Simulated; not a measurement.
# Y (001): surface energy and levels, part 2 of 2

Aim: for Y, relax the bulk, then cut the (001) surface, relax it and get its surface energy and levels.

DFT r2SCAN, scalar-relativistic, plane waves, PAW. Earlier steps stand in the parts before.

**7. Relaxing the (001) slab**

The input, input.yaml:

```yaml
crystal:
  lattice:
    - [3.6826478206, 0.0, 0.0]
    - [-1.8413239103, 3.1892665659, 0.0]
    - [0.0, 0.0, 26.3940159561]
  atoms:
    - { symbol: "Y", position: [0.3333333333, 0.6666666667, 0.2841553181] }
    - { symbol: "Y", position: [0.6666666667, 0.3333333333, 0.3920776591] }
    - { symbol: "Y", position: [0.3333333333, 0.6666666667, 0.5] }
    - { symbol: "Y", position: [0.6666666667, 0.3333333333, 0.6079223409] }
    - { symbol: "Y", position: [0.3333333333, 0.6666666667, 0.7158446819] }
basis:
  ecutwfc: 500
kpoints:
  mp_grid: { grid: [12, 12, 1] }
hamiltonian:
  xc: r2scan
scf:
  occupations: { method: gaussian, width: 0.1 }
output:
  forces: true
  eigenvalues: true
  write_density: true
  write_potential: true
  elf: true
  volumetric_format: npy
relax:
  adjacent_minimum: "off"
  f_tol: 0.02
  max_steps: 60
efield:
  axis: 3
  dipole_correction: true
```

Run with:

```
$ dft run input.yaml --threads 1 --pin off --max-ram 2560MiB --backend cpu --events-out ev --progress --plain --runs-dir out
```

Standard output:

```text
Warning: RAYON_NUM_THREADS=1 ignored (pool sized by the plan → 1); use --threads N
Engine: dft, aarch64-unknown-linux-gnu
Pseudopotentials: kind: paw
Pseudopotential: Y, paw, valence charge 11, recommended cutoff 500 eV (meta_gga), Y.paw
Functional definition: r2SCAN
  parameter k0 = 0.174
  parameter k1 = 0.065
  parameter a1 = 4.9479
  exchange = r2scan_x(k0 = k0, k1 = k1, a1 = a1)
  correlation = r2scan_c
Crystal: 5 atoms, lattice volume = 309.996 Å³
Basis set: ecut = 500 eV, 7861 PW (Γ), exchange–correlation on 108×108×800 points (64 copies of the dense FFT grid, shifted against one another)
Bands: 33, of which v1, the nominal top of the filled ones, is band 28 counted from 1 (27 counted from 0)
Symmetry: 6 space group operations
k-points: 19 of 144 (time reversal used)
Non-local potential: Y, projectors of the file, l = 0: 3, l = 1: 2, l = 2: 2, l = 3: 1
PAW form: soft (Blöchl's): semilocal exchange-correlation on the pseudo side does not see the compensation charge
PAW frozen core: Y, regenerated for the run's functional (the file was generated under x = pbe(κ = 0.804, μ = 0.2195149727645171), c = pbe(β = 0.06672455060314922))
PAW one-centre angular grid: Y, 590 points (default); XC on 160 Gauss nodes
Initial density: superposition of atomic densities (neutral atoms: chi_scale 0, normalization atom), corrected by the library's trained network
Initial wavefunctions: pseudopotential atomic-orbital guess
Functional: x = r2scan, c = r2scan; τ floored in thin density (d = 2e-4 eV/Å³)
SCF iter   1: F=—  HF=-19296.824565 eV  |F-HF|=—  |Δ(HF+E_count)|=         —  Δρ=4.08e-3  dr2=6.05e-2  dr2_τ=1.04e-2  ethr=1.77e-3  p=-0.000 e·Å  D=-3.58e-14 V/Å  ΔV_dip=0.00 eV  dr2_dipole=1.89e-7  V_vac-E_F(+/−)=2.93/2.92 eV  ⟨swp⟩=8.1  Hψ=2752  notcnv=0
efield: sawtooth ramp at fractional position 0.9500 (placed from the atoms, in the widest stretch of the axis that holds none; the zero of the levels goes with the place), width 0.1000; the density the first Hamiltonian is built on has a dipole p = -0.000 e·Å; the dipole correction subtracts the counter field D = -3.58e-14 V/Å, which shifts the + side's vacuum level by +0.00 eV against the − side's; the planar-averaged density in the ramp window peaks in size at 1.9e-4 e/Å³
preconditioner: auto → LDOS  [metal: Δε(μ)=0.020 eV  Ē_g=1.948 eV  σ=0.100 eV  W_gap=0.11  n_scr=46 (ndim 8)  ℏωp=8.2 eV  f_vac=0.389  D(μ)=15.31/eV (n_scr^D=138)  β→1.0]
SCF iter   2: F=—  HF=-19296.935885 eV  |F-HF|=—  |Δ(HF+E_count)|=   1.11e-1  Δρ=1.53e-3  dr2=1.27e-2  dr2_τ=1.56e-3  ethr=1.10e-4  p=0.000 e·Å  D=5.45e-6 V/Å  ΔV_dip=-0.00 eV  dr2_dipole=1.68e-8  V_vac-E_F(+/−)=3.11/3.11 eV  ⟨swp⟩=2.1  Hψ=1346  notcnv=0  defer=6
SCF iter   3: F=—  HF=-19296.939002 eV  |F-HF|=—  |Δ(HF+E_count)|=   3.12e-3  Δρ=5.92e-4  dr2=4.39e-3  dr2_τ=1.41e-4  ethr=2.31e-5  p=0.000 e·Å  D=3.30e-6 V/Å  ΔV_dip=-0.00 eV  dr2_dipole=9.74e-10  V_vac-E_F(+/−)=3.17/3.17 eV  ⟨swp⟩=2.0  Hψ=1032  notcnv=0  defer=6
SCF iter   4: F=—  HF=-19296.938911 eV  |F-HF|=—  |Δ(HF+E_count)|=   9.14e-5  Δρ=2.24e-4  dr2=4.79e-4  dr2_τ=1.14e-5  ethr=7.97e-6  p=0.000 e·Å  D=2.12e-6 V/Å  ΔV_dip=-0.00 eV  dr2_dipole=9.32e-9  V_vac-E_F(+/−)=3.22/3.22 eV  ⟨swp⟩=2.0  Hψ=1013  notcnv=0  defer=6
SCF iter   5: F=—  HF=-19296.938983 eV  |F-HF|=—  |Δ(HF+E_count)|=   7.22e-5  Δρ=7.87e-5  dr2=1.01e-4  dr2_τ=1.28e-6  ethr=8.71e-7  p=0.000 e·Å  D=1.42e-6 V/Å  ΔV_dip=-0.00 eV  dr2_dipole=3.18e-9  V_vac-E_F(+/−)=3.24/3.24 eV  ⟨swp⟩=2.0  Hψ=1053  notcnv=0  defer=6
SCF iter   6: F=—  HF=-19296.939022 eV  |F-HF|=—  |Δ(HF+E_count)|=   3.87e-5  Δρ=4.13e-5  dr2=2.45e-5  dr2_τ=5.41e-7  ethr=1.84e-7  p=0.000 e·Å  D=6.56e-7 V/Å  ΔV_dip=-0.00 eV  dr2_dipole=1.27e-10  V_vac-E_F(+/−)=3.25/3.25 eV  ⟨swp⟩=2.3  Hψ=887  notcnv=0  defer=6
SCF iter   7: F=-19296.939031 eV  HF=-19296.939031 eV  |F-HF|=1.36e-8  |Δ(HF+E_count)|=   9.23e-6  Δρ=1.80e-5  dr2=2.64e-6  dr2_τ=1.66e-7  ethr=1.82e-8  p=0.000 e·Å  D=1.09e-7 V/Å  ΔV_dip=-0.00 eV  dr2_dipole=6.82e-11  V_vac-E_F(+/−)=3.26/3.26 eV  ⟨swp⟩=16.2  Hψ=5650  notcnv=0
WARN: efield: at this solve's end the planar-averaged density reaches 2.21e-5 e/Å³ inside the ramp window [0.9121, 0.0879] (bound 1e-5 e/Å³); the window's nearer edge stands 5.18 Å from this solve's nearest atom along the axis. Its work functions, free energy, forces, stress, dipole, levels and responses can be off, and this figure does not tell by how much. A short vacuum, a low `basis.ecutwfc` or `basis.ecutrho_ratio` and negative occupations (`scf.occupations.method`) can put density there. See the manual's quickstart, § The vacuum guard
SCF 1 converged in 7 iterations: F = -19296.939031 eV  dr2 = 2.64e-6
relax step   1: F+E_penalty+E_count = -19296.93903114 eV  Δ(F+E_penalty+E_count) = +0.000e0 eV  max|allowed force component| = 1.501e-1 eV/Å  Δτ_max = 0.0000 Å  (7 SCF iters, dr2 threshold 1.00e-5 eV, accepted)
[... 15 lines left out ...]
relax step   2: F+E_penalty+E_count = -19296.94691847 eV  Δ(F+E_penalty+E_count) = -7.887e-3 eV  max|allowed force component| = 1.025e-2 eV/Å  Δτ_max = 0.0311 Å  (8 SCF iters, dr2 threshold 1.41e-6 eV, accepted)
[... 8 lines left out ...]
relax step   3: F+E_penalty+E_count = -19296.94691876 eV  Δ(F+E_penalty+E_count) = -2.825e-7 eV  max|allowed force component| = 9.971e-3 eV/Å  Δτ_max = 0.0000 Å  (3 SCF iters, accepted)
iter 1 solved again at ethr=1.07e-10 eV; its pass at ethr=3.10e-3 eV (dr2=5.88e-8 eV) is discarded
SCF iter   1: F=—  HF=-19296.946919 eV  |F-HF|=—  |Δ(HF+E_count)|=         —  Δρ=1.77e-6  dr2=5.82e-8  dr2_τ=6.94e-10  ethr=1.07e-10  p=-0.000 e·Å  D=-5.68e-8 V/Å  ΔV_dip=0.00 eV  dr2_dipole=1.23e-13  V_vac-E_F(+/−)=3.23/3.23 eV  ⟨swp⟩=1.0  Hψ=2498  notcnv=0
efield: sawtooth ramp at fractional position 0.9500 (kept from the solve that this one continues, or follows in the run), width 0.1000; the density the first Hamiltonian is built on has a dipole p = -0.000 e·Å; the dipole correction subtracts the counter field D = -5.68e-8 V/Å, which shifts the + side's vacuum level by +0.00 eV against the − side's; the planar-averaged density in the ramp window peaks in size at 2.1e-5 e/Å³
SCF iter   2: F=-19296.946919 eV  HF=-19296.946919 eV  |F-HF|=2.40e-8  |Δ(HF+E_count)|=   4.49e-9  Δρ=1.16e-6  dr2=2.16e-8  dr2_τ=3.57e-10  ethr=1.06e-10  p=-0.000 e·Å  D=-3.60e-8 V/Å  ΔV_dip=0.00 eV  dr2_dipole=6.81e-15  V_vac-E_F(+/−)=3.23/3.23 eV  ⟨swp⟩=8.9  Hψ=3902  notcnv=0
WARN: efield: at this solve's end the planar-averaged density reaches 2.07e-5 e/Å³ inside the ramp window [0.9121, 0.0879] (bound 1e-5 e/Å³); the window's nearer edge stands 5.21 Å from this solve's nearest atom along the axis. Its work functions, free energy, forces, stress, dipole, levels and responses can be off, and this figure does not tell by how much. A short vacuum, a low `basis.ecutwfc` or `basis.ecutrho_ratio` and negative occupations (`scf.occupations.method`) can put density there. See the manual's quickstart, § The vacuum guard
SCF 4 converged in 2 iterations: F = -19296.946919 eV  dr2 = 2.16e-8
WARN: The output density's exchange-correlation potential varies sharply where the density is thin. Do not read a vacuum level from v_tot or v_xc, or from such a field of the output density. On a cell that repeats whose density bears no net charge and no dipole along the vacuum's axis use v_es (v_loc + v_h of the components); under efield.dipole_correction with no amplitude use v_es + v_field, which holds any external_charges[].barrier, or the levels of the report's work_function block, which leave it out; under a non-zero efield.amplitude the vacuum is tilted and has no level; on a cell that repeats and bears such a dipole with no correction it is tilted too, and efield.dipole_correction with no amplitude gives each side of its ramp a level where efield: is served; in a cell that repeats whose density bears a net charge (total_charge, or a fill off its count) it is curved and has none; of a slab under crystal.periodic whose density bears no net charge use v_es, which has a level on each side, short of where the two are joined; of another it falls or rises all the way out and has none; of a slab beside external_charges read slab_vacuum_level instead, which it has where they leave it neutral. The grid or the basis barely resolves most such structure, and the values can differ between equally converged runs; as a rule a tighter scf.convergence.dr2_threshold does not remove it. Where the density itself ripples (under the LDA too) a higher basis.ecutwfc lessens it. The files hold the spikes' plane waves up to the density's cutoff. Files: v_tot_of_output_density and the like, and their columns of v_z.tsv (output.write_potential); v_xc_of_output_density and the like, and their columns of v_comp_z.tsv (output.write_potential_components). Measured: with its Gaussian average of σ = 0.25 Å subtracted twice, the exchange-correlation potential is over 0.1 eV at 10254 of the grid points where the equally averaged density (valence and model cores) is under 1e-3 e/Å³, and 2.68 eV at the most among them, at an averaged density of 4.8e-7 e/Å³. The input density's (outcome.potential() and, of a run that writes arrays, v_tot and v_xc) is over 0.1 eV, so measured, at 5560 points of its own thin density, 4.62 eV at the most. See output.write_potential in the manual, Limitations
SCF converged after 2 iterations
Free energy (F): -19296.946919 eV
Harris-Foulkes:  -19296.946919 eV  (|F-HF|=2.40e-8)
Internal energy: -19296.871892 eV  (E = F + TS)
E sigma→0 (E₀):  -19296.909405 eV
Entropy (-TS):   -0.075027 eV (-15.005 meV/atom)
Fermi energy:    3.603901 eV
Dipole field:    D = -0.000000 V/Å  (p = -0.000000 e·Å, saw-weighted, corrected)
Work function:   Φ+ = 3.2303 eV   Φ− = 3.2305 eV
Levels:          The Fermi level and band energies are counted from a zero that moves with the ramp; work functions are not
Vacuum region:   at the solve's end the planar-averaged density reaches 2.07e-5 e/Å³ inside the ramp window [0.9121, 0.0879] (bound 1e-5 e/Å³)
--- Per-component energies (eV) ---
  E_band       = -974.540503
  E_kinetic    = 1515.807297
  E_local      = -25616.149316  (includes V_loc(G=0)·N_el)
  E_nonlocal   = 249.491001
  E_hartree    = 12082.804626
  E_xc         = -833.855198
  E_vxc        = -1101.999430  (∫ρ·V_xc dr)
  E_paw        = -14208.165701  (= ΣΔE_a)
  E_vpaw       = -247.942225  (= ΣTr[D̂ρ^β])
  E_aug_tail   = 0.000016  (compensation charges beyond the density's cutoff)
  E_vtau       = 60.657262  (kinetic-family band-sum trace: ∫τ·v_τ [+ j·A + Jᵃ·Aᵃ] dr)
  E_efield     = 0.000000  (sawtooth field / dipole correction)
  E_vefield    = 0.000000  (∫n·V_field dr)
  E_ewald      = 7513.965151
  E_core_change = -0.769767  (= ΣΔE_core)
  E_smearing   = -0.075027  (= −TS)
  E_closure    = 0.000000  (closes the sum)
  Σ components = -19296.946919   (vs F -19296.946919, Δ=0.00e0)
--- Forces (eV/Å), atoms counted from 1 ---
  atom   1  Y      0.00000000    -0.00000000     0.00989711
  atom   2  Y      0.00000000     0.00000000     0.00198057
  atom   3  Y      0.00000000    -0.00000000    -0.00000114
  atom   4  Y      0.00000000     0.00000000    -0.00197921
  atom   5  Y      0.00000000    -0.00000000    -0.00989744
  max |Σ_I F_I| component: 1.13e-7 eV/Å
--- Band table (eV; the first three rows and the last of 19) ---
  k-point 0: bands = ["-41.1282", "-41.1282", "-40.6438", "-40.4658", "-40.4622", "-20.5613", "-20.5579", "-20.2371", "-20.2371", "-20.2371", "-20.2371", "-20.1215", "-19.8200", "-19.7899", "-19.7899", "-19.6883", "-19.5996", "-19.5996", "-19.5948", "-19.5948", "-1.0917", "-0.6250", "0.0692", "0.9593", "1.5849", "3.7353", "3.7445", "4.3296", "4.6277", "5.2885", "5.3117", "5.3117", "5.3272"]
[... 3 lines left out ...]
--- Relaxed structure (3 steps of the walk, 3 accepted, 0 SCFs on fresh bases) ---
  F+E_penalty+E_count = -19296.94691876 eV   max|allowed force component| = 9.971e-3 eV/Å
  atoms:
    - { symbol: Y, position: [0.33333333333333326, 0.6666666666666665, 0.2851702080822765] }
    - { symbol: Y, position: [0.6666666666666665, 0.33333333333333326, 0.390900271870338] }
    - { symbol: Y, position: [0.33333333333333326, 0.6666666666666665, 0.5000000091368569] }
    - { symbol: Y, position: [0.6666666666666665, 0.33333333333333326, 0.6090997195744285] }
    - { symbol: Y, position: [0.33333333333333326, 0.6666666666666665, 0.7148297913360997] }
```

It took 4.3 min on 1 thread of Arm Neoverse N1, shared host; peak memory 1.1 GiB.

The steps of the relaxation:

```
step  energy from step 1 (eV/cell)  largest force component (eV/Å)
   1                        0.0000                          0.1501
   2                       -0.0079                          0.0103
   3                       -0.0079                          0.0100
```

Step 1 is the start.

Read from this run: work function 3.23 eV.

Plane-averaged electrostatic potential energy of an electron across the slab, counted from the Fermi level:

z (Å), V (eV) and a bar:
```
     1.58       3.23 ##############################
     2.11       3.23 ##############################
     2.64       3.23 ##############################
     2.90       3.23 ##############################
     3.43       3.22 ##############################
     3.96       3.20 ##############################
     4.49       3.13 ##############################
     5.01       2.93 #############################
     5.28       2.72 #############################
     5.81       1.82 ###########################
     6.33      -0.40 #######################
     6.86      -6.62 ############
     7.39     -12.92 
     7.65     -12.78 
     8.18      -5.94 #############
     8.71       0.24 ########################
     9.24      -0.25 ########################
     9.77      -7.48 ##########
    10.03     -11.10 ###
    10.56     -11.60 ##
    11.09      -3.95 #################
    11.61       0.67 #########################
    12.14      -0.52 #######################
    12.41      -3.65 #################
    12.93     -11.60 ##
    13.46     -11.60 ##
    13.99      -3.65 #################
    14.25      -0.52 #######################
    14.78       0.67 #########################
    15.31      -3.95 #################
    15.84     -11.60 ##
    16.36     -11.10 ###
    16.63      -7.48 ##########
    17.16      -0.25 ########################
    17.68       0.24 ########################
    18.21      -5.94 #############
    18.74     -12.78 
    19.00     -12.92 
    19.53      -6.62 ############
    20.06      -0.40 #######################
    20.59       1.82 ###########################
    21.12       2.72 #############################
    21.38       2.93 #############################
    21.91       3.13 ##############################
    22.43       3.20 ##############################
    22.96       3.22 ##############################
    23.49       3.23 ##############################
    23.75       3.23 ##############################
    24.28       3.23 ##############################
    24.81       3.23 ##############################
```

Density in a lattice plane of the grid's cell (edges 3.68 and 26.39 Å, at 0.667 of the third edge), which holds Y.

Values in e/Å³, 12 rows by 6 columns:
```
0.00 0.00 0.00 0.00 0.00 0.00
0.00 0.00 0.00 0.00 0.00 0.00
0.07 0.30 0.73 0.30 0.08 0.06
0.10 0.13 0.18 0.13 0.10 0.10
0.12 0.11 0.11 0.11 0.12 0.17
0.19 2.49 3.23 2.51 0.22 0.09
0.12 0.11 0.11 0.11 0.12 0.17
0.10 0.13 0.18 0.13 0.10 0.10
0.07 0.30 0.73 0.30 0.08 0.06
0.00 0.00 0.00 0.00 0.00 0.00
0.00 0.00 0.00 0.00 0.00 0.00
0.00 0.00 0.00 0.00 0.00 0.00
```
Columns run along the first of these edges and rows up along the second, over one cell in 6 and 12 even steps from the bottom left corner. Atoms in the plane (fractional): Y at (0.33, 0.29), Y at (0.33, 0.50), Y at (0.33, 0.71).

ELF in the same plane.

Values, 12 rows by 6 columns:
```
0.00 0.00 0.00 0.00 0.00 0.00
0.04 0.02 0.02 0.02 0.04 0.06
0.11 0.38 0.72 0.38 0.12 0.46
0.35 0.12 0.11 0.13 0.34 0.48
0.09 0.47 0.74 0.46 0.11 0.13
0.13 0.85 0.41 0.84 0.17 0.25
0.09 0.47 0.74 0.46 0.11 0.13
0.35 0.12 0.11 0.13 0.34 0.48
0.11 0.38 0.72 0.38 0.12 0.46
0.04 0.02 0.02 0.02 0.04 0.06
0.00 0.00 0.00 0.00 0.00 0.00
0.00 0.00 0.00 0.00 0.00 0.00
```
Columns run along the first of these edges and rows up along the second, over one cell in 6 and 12 even steps from the bottom left corner. Atoms in the plane (fractional): Y at (0.33, 0.29), Y at (0.33, 0.50), Y at (0.33, 0.71).

Both are smooth fields of the valence electrons: close to the nuclei they are not physical.

The highest ELF values outside the cores: 0.82 between the atoms, 2.1 Å from Y.

**8. Surface energy and levels of (001)**

The surface energy is (E_slab − N·E_bulk) / 2A, with N = 5 atoms and A = 11.74 Å².

|  | as cut | relaxed |
| --- | --- | --- |
| surface energy, mean of both faces | 1.12 J/m² | 1.11 J/m² |
| work function | 3.27 eV | 3.23 eV |
| dipole along +c (e·Å/cell) | 0.000 | 0.000 |

Spacings of the planes, from the bottom up:

```
plane  atoms  spacing to the next, as cut (Å)  relaxed (Å)  change (%)  rumpling (Å)
    1      Y                            2.849        2.791        -2.0         0.000
    2      Y                            2.849        2.880        +1.1         0.000
    3      Y                            2.849        2.880        +1.1         0.000
    4      Y                            2.849        2.791        -2.0         0.000
    5      Y                                                                   0.000
```

**9. Summary of results**

The summary covers parts 1 to 2. Changes of volume or cell count from the first structure of part 1.

| quantity | value |
| --- | --- |
| bulk: relaxed cell | a = 3.683 Å, b = 3.683 Å, c = 5.697 Å, α = 90.00°, β = 90.00°, γ = 120.00° |
| bulk: space group (0.01 Å) | P6_3/mmc (No. 194) |
| bulk: volume | 33.46 Å³/atom |
| surface energy, (001), cut with Y on top | 1.11 J/m² |
| work function, (001), cut with Y on top | 3.23 eV |

The bulk cell grew by 1.3 % in volume on relaxing. The shape changed too: the edges of the input's cell moved by +1.0, +1.0, -0.6 %. Measured lattice constant a of Y: 3.65 Å (a printed reference work, data compilation). This calculation gives 3.683 Å (+0.9 %). A measured lattice constant c of Y is 5.73 Å (a printed reference work, data compilation); the calculated 5.697 Å misses it by -0.6 %. That is the cell relaxed with r2SCAN, without thermal expansion or zero-point motion. The outermost spacing of (001) contracts by 2.0 %, and relaxation gains 0.006 J/m² a face. In some runs the vacuum holds more charge than the dipole correction wants, so vacuum levels can be off.
